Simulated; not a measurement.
**AgBr: gradients and densities at the nuclei**

Wanted: quadrupolar parameters for every site of AgBr, with a sense of how robust they are. The cell is an entry of the Crystallography Open Database (COD). Planned: a relaxation, then the dielectric response, then core holes.

The COD entry's cell or inner coordinates are ideal or old and differ from later refinements, so a difference from it is no clean test against experiment.

Program: an electronic-structure code. Level of theory: DFT, PBE, plane-wave PAW, default files, scalar-relativistic. These are calculated values, not measurements.

2 further runs of the same task are left out: 1 that didn't finish, 1 set aside as unsound or not needed.

**Measured values to compare with.**

The firmest quantities here are the spin-orbit separations in X-ray photoemission from powders, since a rigid shift of the energy scale leaves them unchanged. The Br 3d separation is about 1.1 eV in a hydrothermal powder with metallic silver at its surface [4] and about 1.2 eV in solvothermal microcrystals made from LiBr with PVP [3]. The latter also give an Ag 3d separation of 6.0 eV [3].

The absolute Br 3d₅/₂ and 3d₃/₂ binding energies differ more: 67.9 and 69.0 eV for the hydrothermal powder [4], against 66.8 and 68.0 eV for the microcrystals, referred to C 1s at 284.6 eV [3]. Charge referencing may account for much of the offset. On the same scale, the microcrystals give Ag 3d₅/₂ at 367.5 eV and 3d₃/₂ at 373.5 eV, assigned to Ag⁺ in AgBr or Ag₂O [3]. The spin-orbit labels printed in [3] are interchanged and are corrected here.

For the optical gap, an absorption edge near 470 nm in precipitated particles converts to 2.64 eV [2], close to the usual indirect gap of about 2.6 eV. Lattice vibrations lower this gap relative to a static-lattice calculation.

Two gap values are more doubtful. Diffuse reflectance of microcrystals made from KBr gives about 2.40 eV [3], which is low for AgBr. A Tauc plot of (Ahν)² for a precipitated powder gives 2.60 eV [1], but that form presumes direct transitions, which in AgBr begin far higher.

Sources

[1] "Hydrothermal and Co-Precipitation Combined with Photo-Reduced Preparation of Ag/AgBr/MgBi2O6 Composites for Visible Light Degradation Toward Organics" (2024, doi:10.3390/nano14231865)
[2] "Magnetically Separable Fe3O4/AgBr Hybrid Materials: Highly Efficient Photocatalytic Activity and Good Stability" (2015, doi:10.1186/s11671-015-0952-x)
[3] "Shape tailoring of AgBr microstructures: effect of the cations of different bromide sources and applied surfactants" (2021, doi:10.1039/d0ra09144h)
[4] "Photocatalytic degradation of 2,4-dichlorophenol using nanomaterials silver halide catalysts" (2024, doi:10.1007/s11356-024-31921-1)

The values used for the comparison:

From a printed reference work, monograph, for a bulk crystal of AgBr: band gap 2.6845 eV (an exciton energy, a little under the gap); high-frequency dielectric constant 4.62.

The results are compared with them further down.

## Step 1: The system as given

The structure is cubic, space group Fm-3m (No. 225). Conventional cell: a = 5.740 Å, b = 5.740 Å, c = 5.740 Å, α = 90.00°, β = 90.00°, γ = 90.00°. Ag (site symmetry m-3m) has 6 Br at 2.87 Å as nearest neighbours. Br (site symmetry m-3m) is surrounded by 6 Ag at 2.87 Å.

As a file:

```
CELL_PARAMETERS angstrom
0.00000 2.87015 2.87015
2.87015 0.00000 2.87015
2.87015 2.87015 0.00000
ATOMIC_POSITIONS crystal
Ag 0.00000 0.00000 0.00000
Br 0.50000 0.50000 0.50000
```

## Step 2: Relaxation of the positions

input.yaml reads:

```yaml
crystal:
  lattice:
    - [0.0, 2.87015, 2.87015]
    - [2.87015, 0.0, 2.87015]
    - [2.87015, 2.87015, 0.0]
  atoms:
    - { symbol: Ag, position: [0.0, 0.0, 0.0] }
    - { symbol: Br, position: [0.5, 0.5, 0.5] }
kpoints:
  mp_grid: { grid: [8, 8, 8] }
scf:
  occupations: { method: fermi_dirac, width: 0.02 }
hamiltonian:
  xc: pbe
  pseudopotentials: { kind: paw }
output:
  forces: true
  stress: true
  populations: true
  efg: { quadrupole_moments_barn: { Br: 0.2579 }, contact_densities: true }
  write_density: true
  write_potential: true
  elf: true
  volumetric_format: npy
relax:
  f_tol: 0.02
  max_steps: 60
```

Command:

```bash
$ dft run input.yaml --threads 1 --pin off --max-ram 2560MiB --backend cpu --events-out ev --progress --plain --runs-dir out
```

The program printed, shortened:

```text
Warning: output.stress: scf.convergence.dr2_threshold = 1e-7 eV (the SCF's general default) is looser than the 2e-10 eV advised for a printed stress (1e-10 eV for each atom of the cell: 2). What an SCF threshold leaves in a stress goes as its square root, and in the free energy as the [...]
Warning: RAYON_NUM_THREADS=1 ignored (pool sized by the plan → 1); use --threads N
Ag: output.efg is read without spin–orbit coupling, which moves field gradients at and beside such atoms by some per cent and up to a factor of two; PAW files take it under magnetization.noncollinear and magnetization.spin_orbit
[...]
Pseudopotentials: kind: paw
Pseudopotential: Ag, paw, valence charge 19, recommended cutoff 420 eV (normal), Ag.paw
Pseudopotential: Br, paw, valence charge 7, recommended cutoff 420 eV (normal), Br.paw
Functional definition: PBE
[...]
Crystal: 2 atoms, lattice volume = 47.287 Å³
Basis set: ecut = 420 eV, 941 PW (Γ), exchange–correlation on 60×60×60 points (8 copies of the dense FFT grid, shifted against one another)
Bands: 17, of which v1, the nominal top of the filled ones, is band 13 counted from 1 (12 counted from 0)
Symmetry: 48 space group operations
Space group: Fm-3m (ITA 225), of the structure as read, at distance tolerance 3.6e-5 Å
k-points: 29 of 512
[...]
SCF iter   1: F=—  HF=-10374.347209 eV  |F-HF|=—  |Δ(HF+E_count)|=         —  Δρ=3.83e-4  dr2=4.06e-5  ethr=1.77e-3  ⟨swp⟩=5.1  Hψ=2450  notcnv=0
[...]
NSCF: frozen V_eff on 29 k-points
[...]
SCF converged after 6 iterations
Free energy (F): -10374.348862 eV
[...]
E sigma→0 (E₀):  -10374.348862 eV
Fermi energy:    8.567006 eV
[...]
--- Forces (eV/Å), atoms counted from 1 ---
  atom   1  Ag    -0.00000000     0.00000000    -0.00000000
  atom   2  Br     0.00000000    -0.00000000    -0.00000000
[...]
--- Stress (GPa, compression-positive) ---
        2.323541      -0.000000      -0.000000
       -0.000000       2.323541       0.000000
       -0.000000      -0.000000       2.323541
  P = ⅓ Tr σ = 2.3235 GPa (23.235 kbar)
--- PAW observables at the nuclei: V_zz in 10²¹ V/m², potentials from the cell's mean, atoms counted from 1 ---
  atom   1  Ag V_zz =    -0.000000   η = 0.0000   by run symmetry: forbidden
            electrostatic potential = -7476.268954 V   contact ρ = 948352.777866 e/Å³
  atom   2  Br V_zz =    +0.000000   η = 0.0000   by run symmetry: forbidden   C_q = +0.0000 MHz
            electrostatic potential = -4910.007932 V   contact ρ = 293247.397134 e/Å³
--- Band table (eV; the first three rows and the last of 29) ---
  k-point 0: bands = ["-81.8886", "-45.4194", "-45.4194", "-45.4194", "-6.8760", "5.4097", "5.4097", "5.4100", "5.4100", "5.4100", "6.2729", "6.2729", "6.2729", "8.8802", "18.1310", "18.1310", "18.1310"]
[...]
--- Relaxed structure (1 steps of the walk, 1 accepted, 0 SCFs on fresh bases) ---
  F+E_penalty+E_count = -10374.34886198 eV   max|allowed force component| = 9.203e-30 eV/Å
  atoms:
    - { symbol: Ag, position: [0.0, 0.0, 0.0] }
    - { symbol: Br, position: [0.49999999999999994, 0.49999999999999994, 0.49999999999999994] }
--- Löwdin populations: 2 sites ---
  site symbol       q [e]
     0     Ag     18.4936
     1     Br      7.4169
  spilling = 0.003445 (of n_electrons = 26.000000)
```

Run time: 3.9 s. Hardware: 1 thread of an Arm CPU, shared host; peak memory 0.36 GiB.

No atom moved: the forces were under the tolerance from the start.

State: gap on the mesh 0.67 eV, largest force 0.000 eV/Å, pressure 2.3 GPa.

Like atoms gathered into sites:

```tsv
site	atoms	first shell	V_zz (10²¹ V/m²)	η	C_Q (MHz)
Ag	1	6 Br at 2.87 Å	0.00	–	–
Br	2	6 Ag at 2.87 Å	0.00	–	0 (⁸¹Br)
```

V_zz is the principal component of the electric field gradient with the largest magnitude, η = (V_xx − V_yy)/V_zz and C_Q = eQV_zz/h. Quadrupole moments are those of Pyykkö's year-2017 table. A dash under C_Q marks elements without a common quadrupolar isotope.

The maps below are laid out on this run's own conventional cell (a, b, c = 5.740, 5.740, 5.740 Å).

Density in a lattice plane of the grid's cell (edges 5.74 and 5.74 Å, at 0.000 of the third edge), which holds Ag and Br.

Ten even steps from ' ' (0.05 e/Å³) to '@' (21.09 e/Å³):
```
##++--..                                  ..--++
--::..                                      ..::
                                                
                                                
                                                
                                                
                                                
                    ..::--::..                  
                  ..--++##++--..                
                  ..==%%@@%%==..                
                  ..--++##++--..                
                    ..::--::..                  
                                                
                                                
                                                
                                                
                                                
--::..                                      ..::
##++--..                                  ..--++
@@%%==..                                  ..==%%
```
Columns run along the first of these edges and rows up along the second, over one cell in 24 and 20 even steps from the bottom left corner. Atoms in the plane (fractional): Ag at (0.00, 0.00), Ag at (0.50, 0.50), Br at (0.00, 0.50), Br at (0.50, 0.00).

ELF in the same plane.

Ten even steps from '0' (0.02) to '9' (0.87):
```
876521269961016996212567
665311159998689985111356
433210137899999873101233
111000013567776531000011
222110001122222110001122
776531000011111000013567
999873101233433210137899
689995111356665311158998
016996212567876521269961
003996213578987531269930
016996212567876521269961
689985111356665311159998
999873101233433210137899
776531000011111000013567
222110001122222110001122
111000013567776531000011
433210137899999873101233
665311158998689995111356
876521269961016996212567
987531269930003996213578
```
Columns run along the first of these edges and rows up along the second, over one cell in 24 and 20 even steps from the bottom left corner. Atoms in the plane (fractional): Ag at (0.00, 0.00), Ag at (0.50, 0.50), Br at (0.00, 0.50), Br at (0.50, 0.00).

Both are smooth fields of the valence electrons: close to the nuclei they are not physical.

Outside the cores ELF peaks at 0.88 in the shell around Br, 0.8 Å from Br.

## Step 3: Response to an electric field

input.yaml reads:

```yaml
crystal:
  lattice:
    - [0.0, 2.87015, 2.87015]
    - [2.87015, 0.0, 2.87015]
    - [2.87015, 2.87015, 0.0]
  atoms:
    - { symbol: Ag, position: [0.0, 0.0, 0.0] }
    - { symbol: Br, position: [0.5, 0.5, 0.5] }
kpoints:
  mp_grid: { grid: [8, 8, 8] }
scf:
  occupations: { method: fixed }
hamiltonian:
  xc: pbe
  pseudopotentials: { kind: paw }
output:
  forces: true
dielectric:
  field_mesh: kpoints
```

Command:

```bash
$ dft run input.yaml --threads 1 --pin off --max-ram 2560MiB --backend cpu --events-out ev --progress --plain --runs-dir out
```

The program printed, shortened:

```text
Warning: RAYON_NUM_THREADS=1 ignored (pool sized by the plan → 1); use --threads N
[...]
[... 4 set-up lines as earlier in the session ...]
[...]
Crystal: 2 atoms, lattice volume = 47.287 Å³
Basis set: ecut = 420 eV, 941 PW (Γ), exchange–correlation on 60×60×60 points (8 copies of the dense FFT grid, shifted against one another)
Bands: 17, of which v1, the nominal top of the filled ones, is band 13 counted from 1 (12 counted from 0)
[... 1 set-up line as earlier in the session ...]
k-points: 59 of 512 (irreducible under 8 space group operations, time reversal used)
[...]
SCF iter   1: F=—  HF=-10374.347181 eV  |F-HF|=—  |Δ(HF+E_count)|=         —  Δρ=3.82e-4  dr2=4.09e-5  ethr=1.77e-3  ⟨swp⟩=5.0  Hψ=4174  notcnv=0  defer=105
[...]
--- Dielectric response (ions clamped): 1 representative field direction + reference, on 59 of 512 k-points (Σ response iterations 8) ---
  k mesh reduced under 8 symmetry operations, with k and −k counted as one. Each operation leaves every solved perturbation unchanged. A smaller set is not considered because the run solves the response to a homogeneous field
  ε∞ (high-frequency dielectric tensor):
        6.104665    -0.000000    -0.000000
        0.000000     6.104665    -0.000000
        0.000000    -0.000000     6.104665
  Born effective charges Z* (e; rows j = field, columns β = displacement):
    site 0:
         1.52084   -0.00000   -0.00000
         0.00000    1.52084    0.00000
         0.00000   -0.00000    1.52084
    site 1:
        -1.52084    0.00000    0.00000
        -0.00000   -1.52084   -0.00000
         0.00000    0.00000   -1.52084
  Z* charge neutrality: 2.927e-5 e pre-enforcement
  k-mesh period / interband length: 32.5 Å / 2.18 Å = 14.86 at k = (0.0000, 0.0000, 0.0000), direct gap 2.607 eV — 14 or more, which is no proof of convergence
```

Wall time 18 s (1 thread of an Arm CPU, shared host); peak memory 0.4 GiB.

Principal values of ε∞: 6.10, 6.10, 6.10; mean 6.10.

```tsv
element	atoms	principal values of Z* (e)	mean
Ag	1	+1.52, +1.52, +1.52	+1.52
Br	2	-1.52, -1.52, -1.52	-1.52
```

(Part 1 of 2 ends here.)
